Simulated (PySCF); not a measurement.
# As2 (SMILES [As]#[As]): revPBE/def2-TZVPPD

What is the vertical electron affinity of As2 at revPBE/def2-TZVPPD? Input form: a Python script.

Program for the calculation: PySCF 2.14.0.

1 further run of the same task is left out (set aside as unsound or not needed).

**Experimental background.**

The values describe the free arsenic dimer and come from reference works. For the ground state, X ¹Σg⁺, the compiled equilibrium bond length is 2.103 Å [1] and the compiled harmonic frequency ωe is 429.6 cm⁻¹ [1]. Both refer to the minimum of the potential curve, so a computed bond length and harmonic frequency can be set directly beside them.

The dissociation energy is given as 3.96 eV [1], 91 kcal/mol [3] and 91.6 kcal/mol [4], the last being an old compiled value. The three agree to within 1 kcal/mol, but reference works often draw on the same measurements, so this need not be independent confirmation. The energy is that of breaking the whole triple bond, and the separated atoms have to be computed in their spin-polarised quartet ground state.

The first ionisation potential is compiled as 9.69 eV [2]. It is a difference in total energy between cation and molecule, not an orbital energy.

The enthalpy of formation of the gas from the elements is listed as 53.30 kcal/mol at 0 K [5] and 53.1 kcal/mol at 298.15 K [5]. These are old values and later evaluations are lower, so neither is a sound benchmark. The comparison would also test the description of solid arsenic, the reference state, as much as that of the molecule.

Sources

[1] a printed reference work, on molecular orbitals and spectroscopic parameters of dimers
[2] a printed reference work, on ionic radii, ionisation potentials and electron affinities
[3] a printed reference work, on polar covalent bond energies of small molecules
[4] a printed reference work, on covalent bond energies and electronegativity of elements
[5] a printed reference work, on standard thermochemical data for arsenic and barium compounds

The runs below aren't set against these values.

## Step 1: Starting point

As2 has 2 atoms, charge 0, and is taken as a singlet. SMILES: `[As]#[As]`. The shape is that of a PBE0-D4/def2-TZVP optimisation.

Bond lengths: As1–As2 2.089 Å.

## Step 2: The energy at revPBE/def2-TZVPPD

Input file input.xyz:

```xyz
2

As     0.000000     0.000000     0.002480
As     0.000000     0.000000     2.091490
```

Input file input.py:

```python
from pyscf import gto, dft

mol = gto.M(
    atom='input.xyz',
    max_memory=1860,
    verbose=4,
    basis='def2-tzvppd',
)

mf = dft.RKS(mol, xc='revpbe')
mf.grids.level = 5
mf.conv_tol = 1e-10
mf.kernel()
if not mf.converged:
    mf = mf.newton().run(mf.mo_coeff, mf.mo_occ)

e_tot = mf.e_tot
print(f'total energy: {e_tot:.8f} hartree')
```

Started as:

```bash
$ OMP_NUM_THREADS=1 python input.py
```

Output:

```text
PySCF version 2.14.0

[INPUT] num. atoms = 2
[INPUT] num. electrons = 66
[INPUT] charge = 0
[INPUT] spin (= nelec alpha-beta = 2S) = 0
[INPUT] symmetry False subgroup None
[INPUT] Mole.unit = angstrom
[INPUT] Symbol           X                Y                Z      unit          X                Y                Z       unit  Magmom
[INPUT]  1 As     0.000000000000   0.000000000000   0.002480000000 AA    0.000000000000   0.000000000000   0.004686520789 Bohr   0.0
[INPUT]  2 As     0.000000000000   0.000000000000   2.091490000000 AA    0.000000000000   0.000000000000   3.952343292267 Bohr   0.0

nuclear repulsion = 275.859848776157
number of shells = 36
number of NR pGTOs = 218
number of NR cGTOs = 108
basis = def2-tzvppd
ecp = {}

******** <class 'pyscf.dft.rks.RKS'> ********
method = RKS
initial guess = minao
damping factor = 0
level_shift factor = 0
DIIS = <class 'pyscf.scf.diis.CDIIS'>
diis_start_cycle = 1
diis_space = 8
diis_damp = 0
SCF conv_tol = 1e-10
SCF conv_tol_grad = None
SCF max_cycles = 50
direct_scf = True
direct_scf_tol = 1e-13
XC library pyscf.dft.libxc version 7.0.0
    S. Lehtola, C. Steigemann, M. J.T. Oliveira, and M. A.L. Marques.,  SoftwareX 7, 1–5 (2018)
XC functionals = revpbe
    Y. Zhang and W. Yang.,  Phys. Rev. Lett. 80, 890 (1998)
    J. P. Perdew, K. Burke, and M. Ernzerhof.,  Phys. Rev. Lett. 77, 3865 (1996)
    J. P. Perdew, K. Burke, and M. Ernzerhof.,  Phys. Rev. Lett. 78, 1396 (1997)
radial grids:
    Treutler-Ahlrichs [JCP 102, 346 (1995); DOI:10.1063/1.469408] (M4) radial grids

becke partition: Becke, JCP 88, 2547 (1988); DOI:10.1063/1.454033
pruning grids: <function nwchem_prune>
grids dens level: 5
symmetrized grids: False
atomic radii adjust function: <function treutler_atomic_radii_adjust>
small_rho_cutoff = 0
Set gradient conv threshold to 1e-05
Initial guess from minao.
tot grids = 89472
init E= -4470.11238937949
  HOMO = -0.272364673454715  LUMO = -0.144384976775368  gap/eV = 3.48250
cycle= 1 E= -4471.3786537313  delta_E= -1.27  |g|= 0.696  |ddm|= 1.85
  HOMO = -0.224043628634861  LUMO = -0.116064577135168  gap/eV = 2.93826
cycle= 2 E= -4471.38009268541  delta_E= -0.00144  |g|= 0.684  |ddm|= 0.638
  HOMO = -0.235132549964292  LUMO = -0.117825963489166  gap/eV = 3.19207
cycle= 3 E= -4471.4130148628  delta_E= -0.0329  |g|= 0.0257  |ddm|= 0.32
  HOMO = -0.240004292255231  LUMO = -0.122037768692304  gap/eV = 3.21003
cycle= 4 E= -4471.41312980284  delta_E= -0.000115  |g|= 0.00792  |ddm|= 0.0386
  HOMO = -0.238998342554435  LUMO = -0.121494001793319  gap/eV = 3.19746
cycle= 5 E= -4471.41314799143  delta_E= -1.82e-05  |g|= 0.00113  |ddm|= 0.00913
  HOMO = -0.238941936190826  LUMO = -0.121369107228947  gap/eV = 3.19932
cycle= 6 E= -4471.41314841597  delta_E= -4.25e-07  |g|= 8.72e-05  |ddm|= 0.00186
  HOMO = -0.238954722372785  LUMO = -0.121381689472185  gap/eV = 3.19933
cycle= 7 E= -4471.41314841704  delta_E= -1.06e-09  |g|= 3.47e-06  |ddm|= 9.35e-05
  HOMO = -0.238953603900919  LUMO = -0.121380749863746  gap/eV = 3.19932
cycle= 8 E= -4471.41314841703  delta_E= 2.73e-12  |g|= 3.08e-07  |ddm|= 6.85e-06
  HOMO = -0.238953736293285  LUMO = -0.121380841108889  gap/eV = 3.19932
Extra cycle  E= -4471.41314841705  delta_E= -1.55e-11  |g|= 3.43e-07  |ddm|= 8.91e-07
converged SCF energy = -4471.41314841705
total energy: -4471.41314842 hartree
```

Wall time 8.1 s (1 thread of Arm Neoverse V2, shared host); peak memory 0.54 GiB.

## Step 3: The doublet anion

Input file calc.py:

```python
from pyscf import gto, dft

mol = gto.M(
    atom='As 0.000000 -0.000000 0.002480; As -0.000000 0.000000 2.091490',
    charge=-1,
    verbose=3,
    max_memory=1860,
    basis='def2-tzvppd',
    spin=1,
)

calc0 = dft.UKS(mol, xc='revpbe')
calc0.grids.level = 5
calc0.conv_tol = 1e-10
calc0.kernel()
if not calc0.converged:
    calc0 = calc0.newton().run(calc0.mo_coeff, calc0.mo_occ)

e_tot = calc0.e_tot
print('Final energy', e_tot)
```

Started as:

```bash
$ OMP_NUM_THREADS=1 python calc.py
```

Output:

```text
WARN: HOMO -0.144384976775369 >= LUMO -0.144384976775371

converged SCF energy = -4471.431048702  <S^2> = 0.75265384  2S+1 = 2.0026521
Final energy -4471.431048701997
```

Wall time 16 s (1 thread of Arm Neoverse V2, shared host); peak memory 0.55 GiB.

## Step 4: Summary of results

At revPBE/def2-TZVPPD:

| quantity | value |
| --- | --- |
| singlet As2: total energy | -4471.41315 Eh |
| singlet As2: dipole moment | 0.00 D |
| singlet As2: HOMO energy | -6.50 eV |
| singlet As2: LUMO energy | -3.30 eV |
| singlet As2: HOMO–LUMO gap | 3.20 eV |
| doublet anion: total energy | -4471.43105 Eh |
| doublet anion: HOMO energy (highest over α and β) | 2.25 eV |
| doublet anion: LUMO energy (lowest over α and β) | 2.34 eV |
| doublet anion: ⟨S²⟩ | 0.753 |
| vertical electron affinity (to the doublet anion) | 0.487 eV |

In words: At fixed nuclei the extra electron is bound by 0.49 eV (11.2 kcal/mol). The HOMO (doublet anion) lies at positive energy, 2.25 eV, as semi-local functionals often give for anions; only total energies tell whether the electron is bound.
